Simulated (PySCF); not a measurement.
# CH3NO (formamide): levels of theory compared

Aim: a comparison of 6 runs (BHLYP/def2-TZVP, BLYP/def2-TZVP, CAM-B3LYP/def2-TZVP, M06-2X/def2-TZVP, M06-L/def2-TZVP, TPSS/def2-TZVP) of CH3NO (formamide). The job is set up through a Python script.

The results are computed with PySCF 2.14.0.

2 further runs of the same task are left out: 2 set aside as unsound or not needed.

**What is known from experiment.**

For gaseous formamide, a reference work gives a total dipole moment of 3.73 D [9], and another gives a proton affinity of 822.2 kJ/mol [8]. The compiled adiabatic ionisation energy from photoelectron spectroscopy is 10.13 eV, for removal of an electron from the 10a′ orbital [1]. A second compilation puts the first ionisation energy at 10.16 eV [2]. The vertical energy for the same orbital is 10.32 eV [1]. The 0.19 eV between the vertical and adiabatic values from the photoelectron work is a difference of definition, since only the adiabatic one includes relaxation of the ion's geometry. Deeper vertical ionisations are compiled at 14.18 eV (9a′), 14.75 eV (1a″) and 16.30 eV (8a′) [1]. The one-bond ¹³C–H coupling of the formyl group, from ¹³C NMR, is compiled as 188.3 Hz [10]; such couplings are normally measured in liquids, not in the gas.

The vibrational frequencies below belong to formamide in ices, not to the free molecule. The nearest to isolated conditions come from infrared absorption of formamide diluted in other ices at 15 K. In CO ice the C=O stretch lies at 1717.2 cm⁻¹, the NH₂ scissor at 1588.9 cm⁻¹ and the CH bend at 1393.9 cm⁻¹ [7]. In CO₂ ice the same modes appear at 1703.7, 1591.6 and 1398.0 cm⁻¹, the last being the main peak of its band [7]. A CN-stretch peak at 1277.0 cm⁻¹ in CO₂ ice weakens on warming, which the source takes as indicating the monomer, with a second peak assigned to the dimer [7].

Formamide ice deposited on gold, with some CO₂ as a pollutant, was measured at 15 K by reflection–absorption infrared spectroscopy. It shows the C=O stretch at 1683 cm⁻¹, the C–H stretch at 2886 cm⁻¹ and N–H stretches at 3169 and 3313 cm⁻¹ [5]. The C=O stretch thus differs by 34 cm⁻¹ between this ice and the dilute CO mixture. Stronger hydrogen bonding between formamide molecules is the likely main cause, as it lowers both C=O and N–H stretching frequencies.

Less direct are the bands that grow at 1698, 1390 and 1325 cm⁻¹ when a CO:NH₃ ice, deposited on CsI at 11 K, is irradiated with ultraviolet light. They are assigned to formamide by their match with its bands in a CO:NH₃:NH₂CHO mixture [6].

The thermochemical values are the most doubtful. The gas-phase enthalpy of formation is compiled as −46.5 kcal/mol [3] and as −193.9 kJ/mol [4]. The first is an older value, and both are more negative than the modern one, about −45 kcal/mol. The atomization enthalpy of 546.7 kcal/mol [3] rests on the older value and is therefore probably too large by one or two kcal/mol. A static calculation of the atomization energy should lie above the measured enthalpy by roughly 20 kcal/mol, because zero-point energy outweighs the thermal terms.

Sources

[1] a printed reference work, on ionization energies of small gas-phase molecules
[2] a printed reference work, on gas-phase proton affinities and ionisation energies
[3] a printed reference work, on atomization energies and formation heats of organic molecules
[4] a printed reference work, on standard thermodynamic properties of chemical substances
[5] "Hydrogenation at low temperatures does not always lead to saturation: the case of HNCO" (2015, arXiv:1502.03282)
[6] "Formation of NH2CHO and CH3CHO upon UV photoprocessing of interstellar ice analogs" (2020, arXiv:2004.01151)
[7] "The hunt for formamide in interstellar ices: A toolkit of laboratory infrared spectra in astronomically relevant ice mixtures and comparisons to ISO, Spitzer, and JWST observations" (2023, arXiv:2307.04790)
[8] a printed reference work, on gas-phase proton affinities of small molecules
[9] a printed reference work, on gas-phase electric dipole moments of small molecules
[10] a printed reference work, on carbon-13 NMR shifts and coupling constants

The runs below aren't set against these values.

### 1 Starting point

The species is CH3NO (6 atoms), meant as a singlet with charge 0. SMILES: `NC=O`. The N1–H4 distance was set to 2.214 Å, away from the relaxed value. At this shape a bond of the SMILES string is far longer than usual.

Bond lengths: N1–C2 1.351 Å, C2–O3 1.206 Å, N1–H5 1.003 Å, C2–H6 1.107 Å. Angles: N1–C2–O3 125.0°, N1–C2–H6 112.3°, O3–C2–H6 122.7°, C2–N1–H5 121.3°.

### 2 The energy at BHLYP/def2-TZVP (run 1)

run.py reads:

```python
from pyscf import gto, dft

system = gto.M(
    atom=[
    ('N', (1.035668, 0.177877, -0.094793)),
    ('C', (0.765698, 1.330547, 0.555917)),
    ('O', (-0.327942, 1.671587, 0.932757)),
    ('H', (-0.614220, -1.231790, -0.531520)),
    ('H', (1.968708, -0.050643, -0.384273)),
    ('H', (1.671838, 1.947007, 0.713007)),
],
    basis='def2-tzvp',
    max_memory=1860,
    verbose=4,
    spin=0,
)

ks = dft.RKS(system)
ks.xc = 'bhandhlyp'
ks.conv_tol = 1e-10
ks.grids.level = 5
ks.kernel()
if not ks.converged:
    ks = ks.newton().run(ks.mo_coeff, ks.mo_occ)

energy = ks.e_tot
print('E = %.10f Eh' % energy)
```

Run with:

```console
OMP_NUM_THREADS=1 python run.py
```

What it wrote:

```text
PySCF version 2.14.0

[... 80 lines left out ...]
converged SCF energy = -169.647283418809
E = -169.6472834188 Eh
```

It took 17 s on 1 thread of Arm Neoverse V2, shared host; peak memory 0.57 GiB.

### 3 The energy at BLYP/def2-TZVP (run 2)

input.py reads:

```python
from pyscf import gto, dft

mol = gto.Mole()
mol.atom = '''
N      1.957129     0.336139    -0.179133
C      1.446960     2.514369     1.050531
O     -0.619721     3.158842     1.762655
H     -1.160708    -2.327746    -1.004427
H      3.720319    -0.095701    -0.726171
H      3.159316     3.679310     1.347388
'''
mol.max_memory = 1860
mol.verbose = 3
mol.basis = 'def2-tzvp'
mol.unit = 'bohr'
mol.build()

myscf = dft.RKS(mol, xc='blyp')
myscf.grids.level = 5
myscf.conv_tol = 1e-10
myscf.kernel()
if not myscf.converged:
    myscf = myscf.newton().run(myscf.mo_coeff, myscf.mo_occ)

e_final = myscf.e_tot
print('E(%s) = %.9f' % ('BLYP', e_final))
```

Run with:

```console
OMP_NUM_THREADS=1 python input.py
```

What it wrote:

```text
SCF not converged.
SCF energy = -169.754645227114
converged SCF energy = -169.754645228702
E(BLYP) = -169.754645229
```

Run time: 31 s. Hardware: 1 thread of Arm Neoverse V2, shared host; peak memory 0.68 GiB.

Runs 3 to 4 aren't shown in full; the table further down has their settings and results.

### 4 The energy at M06-L/def2-TZVP (run 5)

run.py reads:

```python
from pyscf import gto, dft

mol = gto.M(
    atom='''
N    1.035668   0.177877  -0.094793
C    0.765698   1.330547   0.555917
O   -0.327942   1.671587   0.932757
H   -0.614220  -1.231790  -0.531520
H    1.968708  -0.050643  -0.384273
H    1.671838   1.947007   0.713007
''',
    charge=0,
    basis='def2-tzvp',
    max_memory=1860,
    verbose=3,
)

myscf = dft.RKS(mol, xc='m06-l')
myscf.grids.level = 5
myscf.conv_tol = 1e-10
myscf.kernel()
if not myscf.converged:
    myscf = myscf.newton().run(myscf.mo_coeff, myscf.mo_occ)

e_final = myscf.e_tot
print('E(%s) = %.9f' % ('M06-L', e_final))
```

Run with:

```console
OMP_NUM_THREADS=1 python run.py
```

What it wrote:

```text
converged SCF energy = -169.748910024867
E(M06-L) = -169.748910025
```

Run time: 44 s. Hardware: 1 thread of Arm Neoverse V2, shared host; peak memory 0.62 GiB.

### 5 A single-point energy at TPSS/def2-TZVP (run 6)

input.xyz reads:

```xyz
6
CH3NO
N      1.035668     0.177877    -0.094793
C      0.765698     1.330547     0.555917
O     -0.327942     1.671587     0.932757
H     -0.614220    -1.231790    -0.531520
H      1.968708    -0.050643    -0.384273
H      1.671838     1.947007     0.713007
```

job.py reads:

```python
from pyscf import gto, dft

mol = gto.Mole()
mol.atom = 'input.xyz'
mol.charge = 0
mol.verbose = 4
mol.max_memory = 1860
mol.basis = 'def2-tzvp'
mol.build()

mf = dft.RKS(mol)
mf.xc = 'tpss'
mf.conv_tol = 1e-10
mf.grids.level = 5
mf.kernel()
if not mf.converged:
    mf = mf.newton().run(mf.mo_coeff, mf.mo_occ)

energy = mf.e_tot
print('E = %.10f Eh' % energy)
```

Run with:

```console
OMP_NUM_THREADS=1 python job.py
```

What it wrote:

```text
PySCF version 2.14.0

[... 87 lines left out ...]
converged SCF energy = -169.804918493284
E = -169.8049184933 Eh
```

It took 48 s on 1 thread of Arm Neoverse V2, shared host; peak memory 0.62 GiB.

### 6 Overview of the runs

| run | level | energy (Eh) | dipole moment (D) | HOMO energy (eV) | LUMO energy (eV) | wall time |
| --- | --- | --- | --- | --- | --- | --- |
| 1 | BHLYP/def2-TZVP | -169.647283 | 3.69 | -9.05 | -4.25 | 17 s |
| 2 | BLYP/def2-TZVP | -169.754645 | 2.98 | -6.39 | -5.46 | 31 s |
| 3 | CAM-B3LYP/def2-TZVP | -169.688445 | 3.54 | -9.10 | -4.01 | 27 s |
| 4 | M06-2X/def2-TZVP | -169.678679 | 3.62 | -9.08 | -4.24 | 40 s |
| 5 | M06-L/def2-TZVP | -169.748910 | 2.97 | -6.68 | -5.48 | 44 s |
| 6 | TPSS/def2-TZVP | -169.804918 | 3.00 | -6.54 | -5.50 | 48 s |

### 7 Summary of results

```
            quantity          value
 run 6: total energy  -169.80492 Eh
run 6: dipole moment         3.00 D
  run 6: HOMO energy       -6.54 eV
  run 6: LUMO energy       -5.50 eV
run 6: HOMO–LUMO gap        1.04 eV
```

**Reading.** The dipole moment (its size) runs from 2.97 D (M06-L/def2-TZVP) to 3.69 D (BHLYP/def2-TZVP). The HOMO–LUMO gap runs from 0.93 eV (BLYP/def2-TZVP) to 5.09 eV (CAM-B3LYP/def2-TZVP). Totals of different functionals can't be ranked against each other. In runs 1, 2, 3, 4, 5, 6 a closed-shell determinant meets a far-stretched bond, which it describes badly. All runs together took 3.5 min, the longest 48 s.
